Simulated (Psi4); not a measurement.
# SCAN/2ZaPa-NR (sweep point 1) run of CO2 (carbon dioxide)

What is the vertical electron affinity of CO2 (carbon dioxide) at SCAN/2ZaPa-NR (sweep point 1)? 

The results are computed with Psi4 1.11.

**What is known from experiment.**

High-resolution infrared absorption of the gas in a long-path cell gives band centres for ¹²C¹⁶O₂ of 1932.477 ± 0.004 cm⁻¹ (3ν₂) and 2076.890 ± 0.003 cm⁻¹ (ν₁+ν₂), two levels mixed by Fermi resonance [2]. The second lies a few hundredths of a cm⁻¹ above the position calculated in the same paper from earlier constants [2], more than its quoted error but immaterial for electronic structure. In ¹³C¹⁶O₂ the ν₁+ν₂ band is at 2037.093 ± 0.006 cm⁻¹ [2]. Hot bands of ¹²C¹⁶O₂, which are differences between excited levels, lie at 2093.356 ± 0.004 and 2129.769 ± 0.005 cm⁻¹ [2].

Rotational constants of the excited ¹²C¹⁶O₂ levels, for the c and d components of the l-doublets, are 0.390723 and 0.391677 cm⁻¹ (3ν₂) and 0.390377 and 0.391311 cm⁻¹ (ν₁+ν₂) [2]. The c component of ν₁+ν₂ in ¹³C¹⁶O₂ has 0.39004 cm⁻¹ [2], almost unchanged because carbon sits at the centre of mass. None of these is an equilibrium constant.

Coherent Raman spectra taken in a laminar methane/air diffusion flame show the ν₁/2ν₂ Fermi dyad at 1285 and 1388 cm⁻¹, with hot-band peaks at 1265 and 1409 cm⁻¹ [13]. Neither main peak is a pure symmetric stretch; the harmonic frequency falls between them.

Reference works give a C=O length of 1.162 Å from spectroscopy [9], an average dipole polarizability of 2.911 × 10⁻²⁴ cm³ [11] and a proton affinity of 540.5 kJ/mol [12]. For the gas they give a formation enthalpy of −94.1 kcal/mol at 298 K [4], a standard entropy of 213.6 J/(mol K) [14] and a room-temperature Cv of 6.86 cal/(mol K) [5].

Oxygen K-edge energies come from photoion yield, calibrated on X-ray emission of helium-like nitrogen, and carry ±0.04 eV. The main resonance is a barely resolved blend, fitted with O 1s→π* at 535.334 eV and a component tentatively assigned to 3sσ at 535.582 eV [3]. Rydberg peaks follow at 538.487 eV (3pπu) and 539.595 eV (3dπg) [8]. Between them, 538.720 eV is a blend of 3pσu and 3pπu, while 538.908 and 539.197 eV are both assigned to 4sσg with 3pσu [3], so these three test single transitions less sharply.

Complexation energies converted from infrared enthalpies in liquid argon are −19.8 ± 0.8 kJ/mol with trimethylamine, averaged over ¹²CO₂ and ¹³CO₂ [10], and −16.6 ± 0.8 kJ/mol with dimethyl ether, quoted from earlier work [10].

Two-photon photoelectron spectra from an X-ray laser put the double core-hole ionisation potentials at 1173.2 ± 1.6 eV (both holes in one O 1s shell) and 848.6 ± 1.6 eV (one each in O 1s and C 1s) [6]. Electron coincidence measurements place the former 3.75 ± 0.4 eV below its counterpart in CO [7].

The most doubtful value is the change of ¹³C shielding caused by helium at room temperature, 2.47 ± 0.21 ppm mL/mol after subtraction of an estimated bulk susceptibility term [1]. It stands well above the calculation in the same paper [1], by more than the errors given for the two.

Sources

[1] "Weak intermolecular interactions in gas-phase NMR" (2011, arXiv:1107.5261)
[2] "Absorption Bands of Carbon Dioxide From 5.3 to 4.6 Microns" (1963, doi:10.6028/jres.067A.020)
[3] "A new benchmark of soft X-ray transition energies of Ne, CO2, and SF6: paving a pathway towards ppm accuracy" (2022, doi:10.1140/epjd/s10053-022-00355-0)
[4] a printed reference work, on thermochemistry and bonding of p-block element oxides
[5] a printed reference work, on kinetic theory and specific heats of gases
[6] "Experimental Verification of the Chemical Sensitivity of Two-Site Double Core-Hole States Formed by an X-ray FEL" (2012, arXiv:1205.0423)
[7] "Specific chemical bond relaxation unravelled by analysis of shake-up satellites in the oxygen single site double core hole spectrum of CO$_2$" (2021, arXiv:2105.13918)
[8] "A new benchmark of soft X-ray transition energies of Ne, CO$_2$, and SF$_6$: paving a pathway towards ppm accuracy" (2022, arXiv:2203.03725)
[9] a printed reference work, on spectroscopic constants of small gas molecules
[10] "A Combined Experimental/Quantum-Chemical Study of Tetrel, Pnictogen, and Chalcogen Bonds of Linear Triatomic Molecules" (2021, doi:10.3390/molecules26226767)
[11] a printed reference work, on average electric dipole polarizabilities of molecules
[12] a printed reference work, on gas-phase proton affinities of small molecules
[13] "The ro-vibrational $\nu_2$ mode spectrum of methane investigated by ultrabroadband coherent Raman spectroscopy" (2023, arXiv:2307.12740)
[14] a printed reference work, on thermochemical and physical properties of inorganic compounds

The runs below aren't set against these values.

**1. The molecule**

CO2 has 3 atoms, charge 0, and is taken as a singlet. As SMILES, `O=C=O`. Geometry: relaxed at PBE0-D4/def2-TZVP.

Bond lengths: O1–C2 1.157 Å, C2–O3 1.157 Å. Angles: O1–C2–O3 180.0°.

**2. The energy at SCAN/2ZaPa-NR (sweep point 1)**

Input file input.dat:

```
memory 1600 MB

molecule m {
  0 1
  O      0.70226002    -2.06339196     0.16673054
  C      0.00022677     0.00009449     0.00013228
  O     -0.70250569     2.06329747    -0.16684392
  units au
  symmetry c1
}

set {
  puream true
  scf_type pk
  dft_radial_points 99
  dft_spherical_points 590
}

energy('scan/2ZaPa-NR')
```

Command:

```sh
$ psi4 input.dat output.dat -n 1
```

output.dat:

```text
[...]
  Running in c1 symmetry.
[...]
  Nuclear repulsion =   58.554711799711953
[...]
  Multiplicity = 1
[...]
  Nalpha       = 11
  Nbeta        = 11
[...]
    Number of basis functions: 54
[...]
   @RKS iter   1:  -188.41263623054502   -2.56946e-01   1.21946e-02 DIIS/ADIIS
[...]
   @RKS iter   8:  -188.56597810182092   -1.68128e-08   9.83278e-08 DIIS
[...]
    Orbital Energies [Eh]
    ---------------------
    Doubly Occupied:
       1A    -19.038563     2A    -19.038556     3A    -10.241001
       4A     -1.138297     5A     -1.100427     6A     -0.531248
       7A     -0.488253     8A     -0.487416     9A     -0.487416
      10A     -0.348750    11A     -0.348750
[...]
  @RKS Final Energy:  -188.56597810182092
   => Energetics <=
    Nuclear Repulsion Energy =             58.5547117997119528
    One-Electron Energy =                -373.1348568815918725
    Two-Electron Energy =                 148.5276581030226737
    DFT Exchange-Correlation Energy =     -22.5134911229636927
    Empirical Dispersion Energy =           0.0000000000000000
    VV10 Nonlocal Energy =                  0.0000000000000000
    Total Energy =                       -188.5659781018209173
[...]
 Multipole Moments:
 ------------------------------------------------------------------------------------
     Multipole            Electronic (a.u.)      Nuclear  (a.u.)        Total (a.u.)
 ------------------------------------------------------------------------------------
 L = 1.  Multiply by 2.5417464519 to convert [e a0] to [Debye]
 Dipole X            :          0.0002049           -0.0000006            0.0002044
 Dipole Y            :          0.0000875           -0.0000002            0.0000873
 Dipole Z            :          0.0000000            0.0000000            0.0000000
 Magnitude           :                                                    0.0002222
[...]
```

Run time: 12 s. Hardware: 1 thread of Intel Xeon at 2.70GHz, shared host; peak memory 0.88 GiB.

**3. The doublet anion at the same level**

Input file co2.inp:

```
memory 1600 mb

molecule {
  -1 2
  O      0.70226002    -2.06339196     0.16673054
  C      0.00022677     0.00009449     0.00013228
  O     -0.70250569     2.06329747    -0.16684392
  units bohr
  symmetry c1
}

set {
  basis 2ZaPa-NR
  reference uks
  puream true
  scf_type pk
  dft_radial_points 99
  dft_spherical_points 590
  maxiter 100
}

e, wfn = energy("scan", return_wfn=True)
```

Command:

```sh
$ psi4 -i co2.inp -o co2.out -n 1
```

co2.out:

```text
[...]
  Running in c1 symmetry.
[...]
  Nuclear repulsion =   58.554711799711953
[...]
  Multiplicity = 2
[...]
  Nalpha       = 12
  Nbeta        = 11
[...]
    Number of basis functions: 54
[...]
   @UKS iter   1:  -188.11577297025755    3.99176e-02   1.54642e-02 ADIIS/DIIS
[...]
   @UKS iter  11:  -188.52803159850856   -4.16759e-09   3.34541e-07 DIIS
[...]
   @S^2 Observed:                7.504589309E-01
[...]
    Orbital Energies [Eh]
    ---------------------
    Alpha Occupied:
       1A    -18.839901     2A    -18.839895     3A    -10.048229
       4A     -0.939542     5A     -0.902933     6A     -0.340541
       7A     -0.298388     8A     -0.290869     9A     -0.290869
      10A     -0.154270    11A     -0.154269    12A      0.098391
    Alpha Virtual:
      13A      0.139686    14A      0.139686    15A      0.152198
      16A      0.198885    17A      0.198885    18A      0.255492
      19A      0.290447    20A      0.290447    21A      0.315703
      22A      0.333173    23A      0.364776    24A      0.364776
      25A      0.441326    26A      0.509399    27A      0.799950
[...]
  @UKS Final Energy:  -188.52803159850856
   => Energetics <=
    Nuclear Repulsion Energy =             58.5547117997119528
    One-Electron Energy =                -377.3971594592921974
    Two-Electron Energy =                 152.9385732504357520
    DFT Exchange-Correlation Energy =     -22.6241571893641087
    Empirical Dispersion Energy =           0.0000000000000000
    VV10 Nonlocal Energy =                  0.0000000000000000
    Total Energy =                       -188.5280315985085622
[...]
 Multipole Moments:
 ------------------------------------------------------------------------------------
     Multipole            Electronic (a.u.)      Nuclear  (a.u.)        Total (a.u.)
 ------------------------------------------------------------------------------------
 L = 1.  Multiply by 2.5417464519 to convert [e a0] to [Debye]
 Dipole X            :         -0.0007411           -0.0000006           -0.0007416
 Dipole Y            :         -0.0002589           -0.0000002           -0.0002591
 Dipole Z            :         -0.0000000            0.0000000           -0.0000000
 Magnitude           :                                                    0.0007856
[...]
```

Wall time 22 s (1 thread of Intel Xeon at 2.70GHz, shared host); peak memory 0.88 GiB.

**4. What came out**

At SCAN/2ZaPa-NR (sweep point 1):

| quantity | value |
| --- | --- |
| singlet CO2: total energy | -188.56598 Eh |
| singlet CO2: dipole moment | 0.00 D |
| singlet CO2: HOMO energy | -9.49 eV |
| singlet CO2: LUMO energy | -0.23 eV |
| singlet CO2: HOMO–LUMO gap | 9.26 eV |
| doublet anion: total energy | -188.52803 Eh |
| doublet anion: HOMO energy (highest over α and β) | 2.68 eV |
| doublet anion: LUMO energy (lowest over α and β) | 3.51 eV |
| doublet anion: ⟨S²⟩ | 0.750 |
| vertical electron affinity (to the doublet anion) | -1.033 eV |

In words: The anion lies 1.03 eV (100 kJ/mol) above the neutral: the electron isn't bound at this level, and such a value depends on the basis. Without diffuse functions anions come out too high. The HOMO (doublet anion) lies at positive energy, 2.68 eV, as semi-local functionals often give for anions; only total energies tell whether the electron is bound.
